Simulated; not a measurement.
# BPO4: straining the crystal, uniaxial strain along a

Aim: apply uniaxial strain along a to BPO4 from -3 to +3 %, where the lengths of b and c and the atoms relax, the angles are held, and follow energy, stress and any gap.

Computed with an electronic-structure code (DFT PBE, scalar-relativistic, plane waves, PAW, unless a step's input says otherwise).

3 further runs of the same task are left out: 3 set aside as unsound or not needed.

**What is known from experiment.**

Boron phosphate, BPO₄: measured properties of the tetragonal I-4 phase

The cell of the cristobalite-type phase is well established. A reference work gives a = 4.3447 ± 0.0002 Å, c = 6.6415 ± 0.0005 Å and a volume of 125.37 ± 0.02 Å³ from powder X-ray refinement at 25 °C [2]. Boron phosphate can be prepared with B:P ratios away from one, so these compiled figures are not a test at the level of their last digits.

The E-symmetry phonons, polarized in the basal plane, were obtained at room temperature by fitting a dielectric function to the infrared reflectivity of a flux-grown single crystal. The TO/LO pairs are 7.2/7.4, 18.9/20.3, 28.2/30.5 and 32.8/37.0 THz [1]. Symmetry allows four optical E modes, so the set is complete. Damping is strongest for the highest mode, at about 2 THz [1].

The TO values can be compared directly with calculated transverse frequencies. The LO values need more care, because the fit adds the oscillators together, with each LO frequency setting the strength of its own term [1]. In such a sum they are not exactly the zeros of the full dielectric function. For the two highest modes the zeros differ from the listed values by roughly 1 THz, downward for E(3) and upward for E(4). Calculated longitudinal frequencies belong beside those zeros.

For ¹¹B, a compiled NMR coupling constant e²Qq of 0.0504 MHz is given at room temperature [4]. It is small, as expected for boron in a nearly regular oxygen tetrahedron, and therefore sensitive to slight changes in the oxygen positions.

The least reliable value is an older compiled a = 4.33 Å, from the residue of boron phosphide oxidised in air [3]. It lies about 0.015 Å below the refined value.

Sources

[1] "Breaking symmetry with light: photo-induced chirality in a non-chiral crystal" (2024, arXiv:2407.08491)
[2] a printed reference work, on thermal expansion of cristobalite-type aluminium gallium boron phosphates
[3] a printed reference work, on oxidation of boron, gallium and indium phosphides
[4] a printed reference work, on boron-11 nuclear quadrupole coupling constants in solids

This is context; the session makes no direct comparison.

### 1 The structure to begin with

Symmetry: I-4, No. 82, tetragonal system. Conventional cell: a = 4.436 Å, b = 4.436 Å, c = 6.708 Å, α = 90.00°, β = 90.00°, γ = 90.00°. B (site symmetry -4) has 4 O at 1.47 Å as nearest neighbours. P (site symmetry -4) has 4 O at 1.55 Å as nearest neighbours. O (site symmetry 1) is surrounded by 1 B at 1.47 Å and 1 P at 1.55 Å.

Coordinates:

```
CELL_PARAMETERS angstrom
4.43554 0.00000 0.00000
0.00000 4.43554 0.00000
0.00000 0.00000 6.70772
ATOMIC_POSITIONS crystal
B 0.50000 0.00000 0.25000
B 0.00000 0.50000 0.75000
P 0.00000 0.00000 0.00000
P 0.50000 0.50000 0.50000
O 0.25886 0.13259 0.12695
O 0.63259 0.24114 0.37305
O 0.74114 0.86741 0.12695
O 0.36741 0.75886 0.37305
O 0.75886 0.63259 0.62695
O 0.13259 0.74114 0.87305
O 0.24114 0.36741 0.62695
O 0.86741 0.25886 0.87305
```

It goes back to an entry of the Materials Project, which need not be the stable form.

The unstrained cell was computed beforehand with the same settings: E(σ→0) = -6370.3086 eV for 12 atoms, gap 7.26 eV over the zone.

### 2 At -1.0 %

Contents of input.yaml:

```yaml
crystal:
  lattice:
    - [4.3911801703, 0.0, 0.0]
    - [0.0, 4.4466243644, 0.0]
    - [0.0, 0.0, 6.7244882204]
  atoms:
    - { symbol: B, position: [0.5, 0.0, 0.25] }
    - { symbol: B, position: [0.0, 0.5, 0.75] }
    - { symbol: P, position: [0.0, 0.0, 0.0] }
    - { symbol: P, position: [0.5, 0.5, 0.5] }
    - { symbol: O, position: [0.2588564517, 0.1325869331, 0.1269480419] }
    - { symbol: O, position: [0.6325869331, 0.2411435483, 0.3730519581] }
    - { symbol: O, position: [0.7411435483, 0.8674130669, 0.1269480419] }
    - { symbol: O, position: [0.3674130669, 0.7588564517, 0.3730519581] }
    - { symbol: O, position: [0.7588564517, 0.6325869331, 0.6269480419] }
    - { symbol: O, position: [0.1325869331, 0.7411435483, 0.8730519581] }
    - { symbol: O, position: [0.2411435483, 0.3674130669, 0.6269480419] }
    - { symbol: O, position: [0.8674130669, 0.2588564517, 0.8730519581] }
basis:
  ecutwfc: 420
kpoints:
  mp_grid: { grid: [6, 6, 4] }
hamiltonian:
  xc: pbe
scf:
  occupations: { method: gaussian, width: 0.02 }
output:
  forces: true
  stress: true
  eigenvalues: true
relax:
  adjacent_minimum: "off"
  f_tol: 0.008
  max_steps: 40
  cell: { stress_tol: 0.015, fix: [a, angles] }
```

Launch:

```sh
dft run input.yaml --threads 1 --pin off --max-ram 2560MiB --backend cpu --events-out ev --progress --plain --runs-dir out
```

Log:

```text
Warning: RAYON_NUM_THREADS=1 ignored (pool sized by the plan → 1); use --threads N
Engine: dft, x86_64-unknown-linux-gnu
Pseudopotentials: kind: paw
Pseudopotential: B, paw, valence charge 3, recommended cutoff 420 eV (normal), B.paw
Pseudopotential: P, paw, valence charge 5, recommended cutoff 420 eV (normal), P.paw
Pseudopotential: O, paw, valence charge 6, recommended cutoff 420 eV (normal), O.paw
Functional definition: PBE
  parameter kappa = 0.804
  parameter beta = 0.06672455060314922
  exchange = pbe_x(kappa = kappa, mu = beta*pi^2/3)
  correlation = pbe_c(beta = beta)
Crystal: 12 atoms, lattice volume = 131.302 Å³
Basis set: ecut = 420 eV, 2599 PW (Γ), exchange–correlation on 60×60×90 points (8 copies of the dense FFT grid, shifted against one another)
Bands: 44, of which v1, the nominal top of the filled ones, is band 32 counted from 1 (31 counted from 0)
Symmetry: 4 space group operations
Space group: C2 (ITA 5), of the structure as read, at distance tolerance 5.1e-5 Å
k-points: 60 of 144 (time reversal used)
Non-local potential: B, projectors of the file, l = 0: 2, l = 1: 2, l = 2: 1
Non-local potential: P, projectors of the file, l = 0: 2, l = 1: 2, l = 2: 2
Non-local potential: O, projectors of the file, l = 0: 2, l = 1: 2, l = 2: 1
PAW form: soft (Blöchl's): semilocal exchange-correlation on the pseudo side does not see the compensation charge
PAW one-centre angular grid: B, 110 points (default); XC on 64 Gauss nodes
PAW one-centre angular grid: P, 110 points (default); XC on 64 Gauss nodes
PAW one-centre angular grid: O, 110 points (default); XC on 64 Gauss nodes
Initial density: superposition of atomic densities (neutral atoms: chi_scale 0, normalization atom), corrected by the library's trained network
Initial wavefunctions: pseudopotential atomic-orbital guess
Functional: x = pbe(κ = 0.804, μ = 0.2195149727645171), c = pbe(β = 0.06672455060314922)
SCF iter   1: F=—  HF=-6370.292775 eV  |F-HF|=—  |Δ(HF+E_count)|=         —  Δρ=1.66e-3  dr2=9.76e-4  ethr=1.77e-3  ⟨swp⟩=9.4  Hψ=15178  notcnv=0  defer=40
preconditioner: auto → Resta (q_TF=auto, 2.420 Å⁻¹)  ε∞=3.1  [insulator: Δε(μ)=7.262 eV  Ē_g=17.896 eV  σ=0.020 eV  W_gap=1.00  n_scr=36 (ndim 8)  ℏωp=25.9 eV  f_vac=0.149  D(μ)=0.00/eV (n_scr^D=0)  ε∞_Penn≈3.1]
SCF iter   2: F=—  HF=-6370.295652 eV  |F-HF|=—  |Δ(HF+E_count)|=   2.88e-3  Δρ=9.65e-4  dr2=4.16e-4  ethr=1.53e-6  ⟨swp⟩=3.1  Hψ=6270  notcnv=0  defer=240
SCF iter   3: F=—  HF=-6370.296686 eV  |F-HF|=—  |Δ(HF+E_count)|=   1.03e-3  Δρ=2.30e-4  dr2=6.30e-5  ethr=6.51e-7  ⟨swp⟩=2.0  Hψ=4253  notcnv=0  defer=240
SCF iter   4: F=—  HF=-6370.296577 eV  |F-HF|=—  |Δ(HF+E_count)|=   1.08e-4  Δρ=1.02e-4  dr2=1.11e-5  ethr=9.84e-8  ⟨swp⟩=2.9  Hψ=4540  notcnv=0  defer=240
SCF iter   5: F=—  HF=-6370.296579 eV  |F-HF|=—  |Δ(HF+E_count)|=   1.26e-6  Δρ=3.99e-5  dr2=1.54e-6  ethr=1.74e-8  ⟨swp⟩=2.0  Hψ=3854  notcnv=0  defer=240
SCF iter   6: F=—  HF=-6370.296579 eV  |F-HF|=—  |Δ(HF+E_count)|=   1.29e-7  Δρ=1.19e-5  dr2=1.54e-7  ethr=2.41e-9  ⟨swp⟩=2.0  Hψ=4166  notcnv=0  defer=240
SCF iter   7: F=-6370.296579 eV  HF=-6370.296579 eV  |F-HF|=1.36e-8  |Δ(HF+E_count)|=   1.50e-7  Δρ=5.39e-6  dr2=2.87e-8  ethr=1.56e-10  ⟨swp⟩=14.4  Hψ=13793  notcnv=0
SCF 1 converged in 7 iterations: F = -6370.296579 eV  dr2 = 2.87e-8
relax step   1: F+E_penalty+E_count = -6370.29657896 eV  Δ(F+E_penalty+E_count) = +0.000e0 eV  max|allowed force component| = 3.724e-1 eV/Å  Δτ_max = 0.0000 Å  P = +1.050 GPa  Ω = 131.302 Å³  fix = [a, alpha, beta, gamma]  reactions: a +2.924 GPa; gamma -0.423 GPa/rad  (7 SCF iters, dr2 threshold 1.00e-7 eV, accepted)
[... from here on, the SCF cycles and remarks between the steps are left out ...]
relax step   2: F+E_penalty+E_count = -6370.30053866 eV  Δ(F+E_penalty+E_count) = -3.960e-3 eV  max|allowed force component| = 2.236e-1 eV/Å  Δτ_max = 0.0028 Å  P = +0.837 GPa  Ω = 131.218 Å³  energy of the carried Pulay correction = +3.922e-4 eV  fix = [a, alpha, beta, gamma]  reactions: a +2.365 GPa; gamma -0.260 GPa/rad  (4 SCF iters, dr2 threshold 1.20e-6 eV, accepted)
relax step   3: F+E_penalty+E_count = -6370.30476901 eV  Δ(F+E_penalty+E_count) = -4.230e-3 eV  max|allowed force component| = 2.095e-2 eV/Å  Δτ_max = 0.0070 Å  P = +0.444 GPa  Ω = 130.930 Å³  energy of the carried Pulay correction = +1.749e-3 eV  fix = [a, alpha, beta, gamma]  reactions: a +1.344 GPa; gamma +0.000 GPa/rad  (5 SCF iters, dr2 threshold 1.20e-6 eV, accepted)
relax step   4: F+E_penalty+E_count = -6370.30637493 eV  Δ(F+E_penalty+E_count) = -1.606e-3 eV  max|allowed force component| = 5.974e-2 eV/Å  Δτ_max = 0.0041 Å  P = +0.598 GPa  Ω = 130.561 Å³  energy of the carried Pulay correction = +3.488e-3 eV  fix = [a, alpha, beta, gamma]  (6 SCF iters, dr2 threshold 2.74e-8 eV, rejected (line search))
relax step   5: F+E_penalty+E_count = -6370.30569297 eV  Δ(F+E_penalty+E_count) = -9.240e-4 eV  max|allowed force component| = 3.103e-3 eV/Å  Δτ_max = 0.0022 Å  P = +0.406 GPa  Ω = 130.780 Å³  energy of the carried Pulay correction = +2.454e-3 eV  fix = [a, alpha, beta, gamma]  reactions: a +1.256 GPa; gamma +0.002 GPa/rad  (8 SCF iters, accepted)
relax step   6: F+E_penalty+E_count = -6370.30594015 eV  Δ(F+E_penalty+E_count) = -2.472e-4 eV  max|allowed force component| = 1.727e-4 eV/Å  Δτ_max = 0.0006 Å  P = +0.415 GPa  Ω = 130.731 Å³  energy of the carried Pulay correction = +2.689e-3 eV  fix = [a, alpha, beta, gamma]  reactions: a +1.243 GPa; gamma +0.001 GPa/rad  (5 SCF iters, dr2 threshold 3.92e-9 eV, accepted)
relax step   7: F+E_penalty+E_count = -6370.30343455 eV  Δ(F+E_penalty+E_count) = +2.506e-3 eV  max|allowed force component| = 2.038e-4 eV/Å  Δτ_max = 0.0000 Å  P = +0.381 GPa  Ω = 130.731 Å³  fix = [a, alpha, beta, gamma]  reactions: a +1.223 GPa; gamma +0.000 GPa/rad  stress off target by 7.90e-2 GPa on what of the cell is left free  SCF on the basis re-selected at this cell (its energy is not comparable with the rows above)  (5 SCF iters)
relax step   8: F+E_penalty+E_count = -6370.30367499 eV  Δ(F+E_penalty+E_count) = -2.404e-4 eV  max|allowed force component| = 1.979e-4 eV/Å  Δτ_max = 0.0005 Å  P = +0.399 GPa  Ω = 130.682 Å³  energy of the carried Pulay correction = +2.233e-4 eV  fix = [a, alpha, beta, gamma]  reactions: a +1.200 GPa; gamma -0.001 GPa/rad  (4 SCF iters, dr2 threshold 1.56e-8 eV, accepted)
relax step   9: F+E_penalty+E_count = -6370.30344737 eV  Δ(F+E_penalty+E_count) = +2.276e-4 eV  max|allowed force component| = 2.344e-4 eV/Å  Δτ_max = 0.0000 Å  P = +0.397 GPa  Ω = 130.682 Å³  fix = [a, alpha, beta, gamma]  reactions: a +1.199 GPa; gamma -0.001 GPa/rad  stress off target by 8.34e-3 GPa on what of the cell is left free  SCF on the basis re-selected at this cell (its energy is not comparable with the rows above)  (6 SCF iters)
basis re-selected at this cell: Δ(F+E_penalty+E_count) = +2.276e-4 eV, ΔP = -0.002 GPa vs the last step (what re-selecting the basis moved, of the pressure what is left beyond the Pulay correction that the steps carried, after the strain that the cell walked since its last selection, with what the two solves' SCF thresholds leave and, on support functions, any second-order correction that the steps lacked; it is no measure of the basis error at this ecutwfc). The dense FFT grid was sized anew with the basis: this SCF ran on 30×30×48 points, the steps before it on 30×30×45, so part of this shift can come from that change (see relax.cell in the input reference). This SCF's stress stands 8.34e-3 GPa from its target on what of the cell is left free (relax.cell.stress_tol is 1.50e-2 GPa) and its largest allowed force component is 2.34e-4 eV/Å (relax.f_tol is 8.00e-3 eV/Å): within both
SCF converged after 6 iterations
Free energy (F): -6370.303447 eV
Harris-Foulkes:  -6370.303447 eV  (|F-HF|=3.64e-12)
Internal energy: -6370.303447 eV  (E = F + TS)
E sigma→0 (E₀):  -6370.303447 eV
Fermi energy:    6.168026 eV
--- Per-component energies (eV) ---
  E_band       = -303.760545
  E_kinetic    = 1675.779847
  E_local      = -4057.072325  (includes V_loc(G=0)·N_el)
  E_nonlocal   = 467.144704
  E_hartree    = 1439.358362
  E_xc         = -780.026761
  E_vxc        = -954.484834  (∫ρ·V_xc dr)
  E_paw        = -2566.706348  (= ΣΔE_a)
  E_vpaw       = -313.865118  (= ΣTr[D̂ρ^β])
  E_aug_tail   = 0.020450  (compensation charges beyond the density's cutoff)
  E_ewald      = -2548.801376
  E_smearing   = -0.000000  (= −TS)
  E_closure    = 0.000000  (closes the sum)
  Σ components = -6370.303447   (vs F -6370.303447, Δ=0.00e0)
--- Forces (eV/Å), atoms counted from 1 ---
  atom   1  B     -0.00000000     0.00000000     0.00014364
  atom   2  B     -0.00000000     0.00000000     0.00014364
  atom   3  P     -0.00000000     0.00000000     0.00002204
  atom   4  P     -0.00000000     0.00000000     0.00002204
  atom   5  O      0.00012130     0.00023443    -0.00008012
  atom   6  O     -0.00010913     0.00007940    -0.00000266
  atom   7  O     -0.00012130    -0.00023443    -0.00008012
  atom   8  O      0.00010913    -0.00007940    -0.00000266
  atom   9  O      0.00012130     0.00023443    -0.00008012
  atom  10  O     -0.00010913     0.00007940    -0.00000266
  atom  11  O     -0.00012130    -0.00023443    -0.00008012
  atom  12  O      0.00010913    -0.00007940    -0.00000266
  max |Σ_I F_I| component: 2.51e-7 eV/Å
--- Stress (GPa, compression-positive) ---
        1.199086       0.000709       0.000000
        0.000737      -0.008340       0.000000
        0.000000       0.000000       0.000303
  P = ⅓ Tr σ = 0.3970 GPa (3.970 kbar)
--- Band table (eV; the first three rows and the last of 60) ---
  k-point 0: bands = ["-18.4360", "-17.5071", "-16.5608", "-15.3138", "-15.2886", "-15.2101", "-15.2040", "-15.0238", "-8.2610", "-5.8237", "-5.3919", "-4.4050", "-4.3919", "-3.7807", "-3.4979", "-3.4643", "-0.6521", "-0.4059", "-0.0414", "0.2218", "0.2325", "0.3294", "0.4531", "0.6340", "0.9774", "1.3083", "1.3439", "1.4427", "2.3393", "2.3518", "2.5155", "2.5360", "9.8000", "11.0302", "12.0824", "12.1362", "12.2948", "12.4258", "12.9681", "13.0240", "14.1987", "15.1271", "16.1620", "16.3642"]
[... 3 lines left out ...]
--- Relaxed structure (7 steps of the walk, 6 accepted, 2 SCFs on fresh bases) ---
  F+E_penalty+E_count = -6370.30344737 eV   max|allowed force component| = 2.344e-4 eV/Å   (the final SCF, on the basis selected at the relaxed cell)
  cell:  # Å, volume = 130.6824 Å³
    - [4.3911801703, -1.0899677563999087e-112, 0.0]
    - [-1.1037299755539567e-112, 4.420333795503446, 0.0]
    - [0.0, 0.0, 6.732566019061863]
  atoms:
    - { symbol: B, position: [0.49999999999999994, -7.619559268695666e-21, 0.25026564931442585] }
    - { symbol: B, position: [-6.58412017081311e-20, 0.5, 0.7502656493144259] }
    - { symbol: P, position: [-6.58412017081311e-20, -7.619559268695666e-21, -0.0004158526343415402] }
    - { symbol: P, position: [0.49999999999999994, 0.5, 0.4995841473656584] }
    - { symbol: O, position: [0.2590388610420829, 0.13527790471376852, 0.12700627595467356] }
    - { symbol: O, position: [0.6355334929076378, 0.24108572342796655, 0.3730688257052844] }
    - { symbol: O, position: [0.7409611389579168, 0.8647220952862315, 0.12700627595467356] }
    - { symbol: O, position: [0.3644665070923621, 0.7589142765720336, 0.3730688257052844] }
    - { symbol: O, position: [0.7590388610420831, 0.6352779047137685, 0.6270062759546735] }
    - { symbol: O, position: [0.13553349290763783, 0.7410857234279663, 0.8730688257052842] }
    - { symbol: O, position: [0.24096113895791704, 0.3647220952862314, 0.6270062759546735] }
    - { symbol: O, position: [0.8644665070923621, 0.2589142765720334, 0.8730688257052842] }
```

It took 4.8 min on 1 thread of Intel Xeon Platinum 8488C (Sapphire Rapids), shared host; peak memory 0.58 GiB.

Step by step:

| step | energy from step 1 (eV/cell) | largest force component (eV/Å) | pressure (GPa) | volume (Å³) |
| --- | --- | --- | --- | --- |
| 1 | 0.0000 | 0.3724 | 1.05 | 131.30 |
| 2 | -0.0040 | 0.2236 | 0.84 | 131.22 |
| 3 | -0.0082 | 0.0210 | 0.44 | 130.93 |
| 4 | -0.0098 | 0.0597 | 0.60 | 130.56 |
| 5 | -0.0091 | 0.0031 | 0.41 | 130.78 |
| 6 | -0.0094 | 0.0002 | 0.41 | 130.73 |
| 7 | -0.0069 | 0.0002 | 0.38 | 130.73 |
| 8 | -0.0071 | 0.0002 | 0.40 | 130.68 |
| 9 | -0.0069 | 0.0002 | 0.40 | 130.68 |

Step 1 is the start. Steps 7, 9 each repeat the geometry before them on a plane-wave basis chosen anew, so the energy can jump there without any move. Step 4 was tried and not accepted.

|  | before | after | change |
| --- | --- | --- | --- |
| a (Å) | 4.391 | 4.391 | 0.0 % |
| b (Å) | 4.447 | 4.420 | -0.6 % |
| c (Å) | 6.724 | 6.733 | +0.1 % |
| volume (Å³/atom) | 10.94 | 10.89 | -0.5 % |
| shortest distance (Å) | 1.468 | 1.472 | +0.3 % |
| space group (0.01 Å) | C2 | C2 | same |

The run keeps the 4 symmetry operations of the start, so it could not have lowered the symmetry.

The free axes start from a guess of their response, and the strained ones are held. Atoms start from the nearest strain of the same sign that is done.

### 3 The gap over the whole zone at -1.0 %

Contents of input.yaml:

```yaml
crystal:
  lattice:
    - [4.3911801703, 0.0, 0.0]
    - [0.0, 4.4203337955, 0.0]
    - [0.0, 0.0, 6.7325660191]
  atoms:
    - { symbol: B, position: [0.5, 0.0, 0.2502656493] }
    - { symbol: B, position: [0.0, 0.5, 0.7502656493] }
    - { symbol: P, position: [0.0, 0.0, -0.0004158526] }
    - { symbol: P, position: [0.5, 0.5, 0.4995841474] }
    - { symbol: O, position: [0.259038861, 0.1352779047, 0.127006276] }
    - { symbol: O, position: [0.6355334929, 0.2410857234, 0.3730688257] }
    - { symbol: O, position: [0.740961139, 0.8647220953, 0.127006276] }
    - { symbol: O, position: [0.3644665071, 0.7589142766, 0.3730688257] }
    - { symbol: O, position: [0.759038861, 0.6352779047, 0.627006276] }
    - { symbol: O, position: [0.1355334929, 0.7410857234, 0.8730688257] }
    - { symbol: O, position: [0.240961139, 0.3647220953, 0.627006276] }
    - { symbol: O, position: [0.8644665071, 0.2589142766, 0.8730688257] }
basis:
  ecutwfc: 420
kpoints:
  mp_grid: { grid: [6, 6, 4] }
  band_path: { path: [VBM, CBM], npoints: 2 }
hamiltonian:
  xc: pbe
scf:
  occupations: { method: gaussian, width: 0.02 }
output:
  forces: true
  stress: true
  eigenvalues: true
checkpoint:
  read: start.run
  write: ck
  compress: false
  write_wavefunctions: false
  write_every: 100000
```

Launch:

```sh
dft run input.yaml --threads 1 --pin off --max-ram 2560MiB --backend cpu --events-out ev --progress --plain --runs-dir out
```

Log (excerpt; [...] marks lines left out):

```text
[...]
SCF converged after 3 iterations
Free energy (F): -6370.303447 eV
[...]
E sigma→0 (E₀):  -6370.303447 eV
Fermi energy:    6.168020 eV
[...]
--- Forces (eV/Å), atoms counted from 1 ---
  atom   1  B      0.00000000     0.00000000     0.00014381
  atom   2  B      0.00000000     0.00000000     0.00014381
  atom   3  P      0.00000000     0.00000000     0.00002217
  atom   4  P      0.00000000     0.00000000     0.00002217
  atom   5  O      0.00011825     0.00022945    -0.00008207
  atom   6  O     -0.00011527     0.00008276    -0.00000082
  atom   7  O     -0.00011825    -0.00022945    -0.00008207
  atom   8  O      0.00011527    -0.00008276    -0.00000082
[...]
--- Stress (GPa, compression-positive) ---
        1.199065       0.000710       0.000000
        0.000737      -0.008366       0.000000
        0.000000       0.000000       0.000290
  P = ⅓ Tr σ = 0.3970 GPa (3.970 kbar)
--- Band table (eV; the first three rows and the last of 60) ---
[...]
```

Wall time 2.3 min (1 thread of Intel Xeon Platinum 8488C (Sapphire Rapids), shared host); peak memory 0.55 GiB.

start.run is the saved state of the run that this one goes on from.

bands.tsv puts the valence top at k = (0.000, 0.000, 0.000) and the conduction bottom at (0.000, 0.000, 0.000) (fractions of the reciprocal vectors), 7.264 eV apart.

(Continued in part 2 of 4.)
